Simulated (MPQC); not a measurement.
# CH3F (fluoromethane): MP2/def2-TZVPP

What is the energy change on altering one bond length of CH3F (fluoromethane) at MP2/def2-TZVPP? 

Program for the calculation: MPQC 2.3.1.

3 further runs of the same task are left out: 3 that didn't finish.

**Experimental background.**

The species is fluoromethane, a symmetric top of C₃ᵥ symmetry, and most of the values are compiled ones from reference works. The compiled geometry has a C–F bond of 1.383 Å, a C–H bond of 1.100 Å and an H–C–H angle of 110.6° [6]; a rounded C–F length of 139 pm is also tabulated [10]. Hard X-ray diffraction on the fluid near and above its critical point gave a C–F distance of 1.416 ± 0.008 Å, independent of density [9]. This distance, called an equilibrium one in the source, comes from a Debye-equation fit with a separate displacement parameter [9]. It exceeds the compiled 1.383 Å by 0.033 Å, about four times its stated uncertainty, and is unusually long for this molecule, so it is a poor reference for the free-molecule geometry. The rotational constant B, perpendicular to the symmetry axis, is 25536.12 MHz [8]. An older microwave value of 0.851204 cm⁻¹ [7] is about 0.07% lower on conversion; the former is preferred because it matches the well-established ground-state constant.

The C–F stretch ν₃ of the isolated monomer lies at 1048.6 cm⁻¹ in the infrared [13]. An older compiled value puts the CH₃ deformation ν₂ at 1468 cm⁻¹ [14], but this figure is closer to the degenerate deformation ν₅, which lies slightly above ν₂, so the assignment is doubtful. The electric dipole moment is given as 6.19 × 10⁻³⁰ C m [1], 1.85 D [2] and 1.858 D [3], which agree to within 0.01 D. The mean static polarisability, from the dielectric constant, is 3.30 × 10⁻⁴⁰ C² m² J⁻¹ [1].

Photoelectron spectroscopy gives an adiabatic ionisation energy of 12.54 eV and a vertical one of 13.05 eV for the 2e orbital [4]; another compilation has 12.47 eV for the first ionisation energy [5]. The vertical value is the one to set beside a calculation at the fixed geometry of the neutral molecule. Core-level binding energies from X-ray photoelectron spectroscopy are 293.6 ± 0.2 eV for C 1s and 692.4 ± 0.2 eV for F 1s [11]. The proton affinity is 598.9 kJ/mol [12], and the C–F bond strength, for dissociation into CH₃ and F, is 460 kJ/mol [10]. Relative to a static calculation, anharmonicity lowers the C–F stretch by roughly 20–30 cm⁻¹, zero-point energy lowers the bond strength by roughly 25 kJ/mol, and the dielectric polarisability includes a positive vibrational part beyond the electronic one.

The compiled ¹H NMR shifts of the methyl protons are 4.26 ppm [18], 4.3 ppm [17] and 4.5 ppm [16], and the geminal ²J(H–H) coupling is −9.6 Hz [15]; these are suited only to coarse comparison.

Sources

[1] a printed reference work, on molecular polarisabilities and hyperpolarisabilities of small molecules
[2] a printed reference work, on gas-phase electric dipole moments of small molecules
[3] a printed reference work, on permittivity and dipole moments of gases
[4] a printed reference work, on ionization energies of small gas-phase molecules
[5] a printed reference work, on gas-phase proton affinities and ionisation energies
[6] a printed reference work, on calculated and experimental geometries of small molecules
[7] a printed reference work, on microwave rotational spectroscopy of symmetric top molecules
[8] a printed reference work, on rotational energy levels of symmetric rotor molecules
[9] "The structure of fluid trifluoromethane and methylfluoride" (2000, arXiv:cond-mat/0006157)
[10] a printed reference work, on naming, properties and preparation of alkyl halides
[11] a printed reference work, on core-level binding energies of small gas molecules
[12] a printed reference work, on gas-phase proton affinities of small molecules
[13] a printed reference work, on infrared predissociation spectroscopy of size-selected molecular clusters
[14] a printed reference work, on photoelectron spectra of fluoromethanes and halogenated ethane
[15] a printed reference work, on geminal proton coupling constants in NMR spectroscopy
[16] a printed reference work, on proton NMR chemical shifts of organic groups
[17] a printed reference work, on proton NMR shifts, units and azeotrope tables
[18] a printed reference work, on proton NMR chemical shifts and substituent effects

This is context; the session makes no direct comparison.

**1. Starting point**

CH3F has 5 atoms, charge 0, and is taken as a singlet. As SMILES, `CF`. The coordinates come from a PBE0-D4/def2-TZVP relaxation.

Bond lengths: C1–F2 1.376 Å, C1–H3 1.092 Å, C1–H4 1.092 Å, C1–H5 1.092 Å. Angles: F2–C1–H3 109.1°, F2–C1–H4 109.1°, F2–C1–H5 109.1°, H3–C1–H4 109.9°, H3–C1–H5 109.9°, H4–C1–H5 109.9°.

**2. A single-point energy at MP2/def2-TZVPP**

job.in

```
% CH3F
molecule<Molecule>: (
    symmetry = c1
    unit = bohr
    { atoms geometry } = {
        C  [ -0.09580911   0.06217199   0.01473986 ]
        F  [ 2.06754935  -1.34265041  -0.31860782 ]
        H  [ -1.73609139  -1.18466931  -0.10960412 ]
        H  [ -0.19804330   1.50422200  -1.45886857 ]
        H  [ -0.03741658   0.96092573   1.87215167 ]
    }
)
basis<GaussianBasisSet>: (
    name = "def2-TZVPP"
    molecule = $:molecule
    basisdir = "."
    puream = yes
)
mpqc: (
    checkpoint = no
    savestate = no
    restart = no
    do_energy = yes
    do_gradient = no
    optimize = no
    mole<MBPT2>: (
        molecule = $:molecule
        basis = $:basis
        memory = 1000000000
        method = mp
        nfzc = 2
        reference<CLHF>: (
            molecule = $:molecule
            basis = $:basis
            total_charge = 0
            memory = 1000000000
            print_evals = yes
            maxiter = 120
            value_accuracy = 1e-08
            guess_wavefunction<CLHF>: (
                molecule = $:molecule
                total_charge = 0
                memory = 1000000000
                value_accuracy = 1e-3
                basis<GaussianBasisSet>: (
                    name = "3-21G"
                    molecule = $:molecule
                )
            )
        )
    )
)
```

The basis set def2-TZVPP is read from a file made from the Basis Set Exchange's data (not shown).

The run is started by

```bash
$ mpqc job.in > job.out
```

Standard output:

```text
MPQC: Massively Parallel Quantum Chemistry
[...]
  LUMO is    10   A =   0.153993
  total scf energy = -139.1022179627
[...]
  MP2 correlation energy [au]:         -0.432118185459
  MP2 energy [au]:                   -139.534336148142
Value of the MolecularEnergy: -139.5343361481
[...]
        symmetry = c1
[...]
```

Wall time 26 s (1 thread of Arm Neoverse V1, shared host); peak memory 0.49 GiB.

**3. The distorted shape**

job.in

```
% emacs should use -*- KeyVal -*- mode
molecule<Molecule>: (
   symmetry = c1
   unit = angstrom
   { atoms geometry } = {
      C  [ -0.034471 -0.196017 0.241726 ]
      F  [ 1.110329 -0.939417 0.065326 ]
      H  [ -0.902471 -0.855817 0.175926 ]
      H  [ -0.104800 0.796000 -0.772000 ]
      H  [ -0.003571 0.279583 1.224626 ]
   }
)
basis<GaussianBasisSet>: (
   name = "def2-TZVPP"
   molecule = $:molecule
   basisdir = "."
   puream = yes
)
mpqc: (
   checkpoint = no
   savestate = no
   restart = no
   do_energy = yes
   do_gradient = no
   optimize = no
   mole<MBPT2>: (
      molecule = $:molecule
      basis = $:basis
      memory = 1000000000
      method = mp
      nfzc = 2
      reference<CLHF>: (
         molecule = $:molecule
         basis = $:basis
         total_charge = 0
         memory = 1000000000
         print_evals = yes
         maxiter = 120
         value_accuracy = 1e-08
         guess_wavefunction<CLHF>: (
            molecule = $:molecule
            total_charge = 0
            memory = 1000000000
            value_accuracy = 1e-3
            basis<GaussianBasisSet>: (
               name = "3-21G"
               molecule = $:molecule
            )
         )
      )
   )
)
```

The basis set def2-TZVPP is read from a file made from the Basis Set Exchange's data (not shown).

The run is started by

```bash
$ mpqc job.in > job.out
```

Standard output:

```text
MPQC: Massively Parallel Quantum Chemistry
[...]
  LUMO is    10   A =   0.135056
  total scf energy = -139.0586369062
[...]
  MP2 correlation energy [au]:         -0.436085272780
  MP2 energy [au]:                   -139.494722179009
Value of the MolecularEnergy: -139.4947221790
[...]
        symmetry = c1
[...]
```

Run time: 26 s. Hardware: 1 thread of Arm Neoverse V1, shared host; peak memory 0.49 GiB.

**4. What came out**

Level: MP2/def2-TZVPP, 2 core orbitals frozen.

| quantity | value |
| --- | --- |
| first shape: total energy | -139.53434 Eh |
| first shape: HOMO energy (Hartree–Fock orbitals) | -14.38 eV |
| first shape: LUMO energy (Hartree–Fock orbitals) | 4.19 eV |
| first shape: HOMO–LUMO gap (Hartree–Fock orbitals) | 18.57 eV |
| first shape: correlation energy (2 core orbitals frozen) | -432.1 mEh |
| distorted shape: total energy | -139.49472 Eh |
| distorted shape: HOMO energy (Hartree–Fock orbitals) | -12.96 eV |
| distorted shape: LUMO energy (Hartree–Fock orbitals) | 3.68 eV |
| distorted shape: HOMO–LUMO gap (Hartree–Fock orbitals) | 16.63 eV |
| distorted shape: correlation energy (2 core orbitals frozen) | -436.1 mEh |
| energy change with the C1–H4 bond stretched from 1.092 to 1.420 Å | 1.078 eV |

In words: With the C1–H4 bond stretched from 1.092 to 1.420 Å the energy rises by 1.08 eV (104 kJ/mol). The first shape isn't relaxed at this level, so the change isn't measured from a minimum.
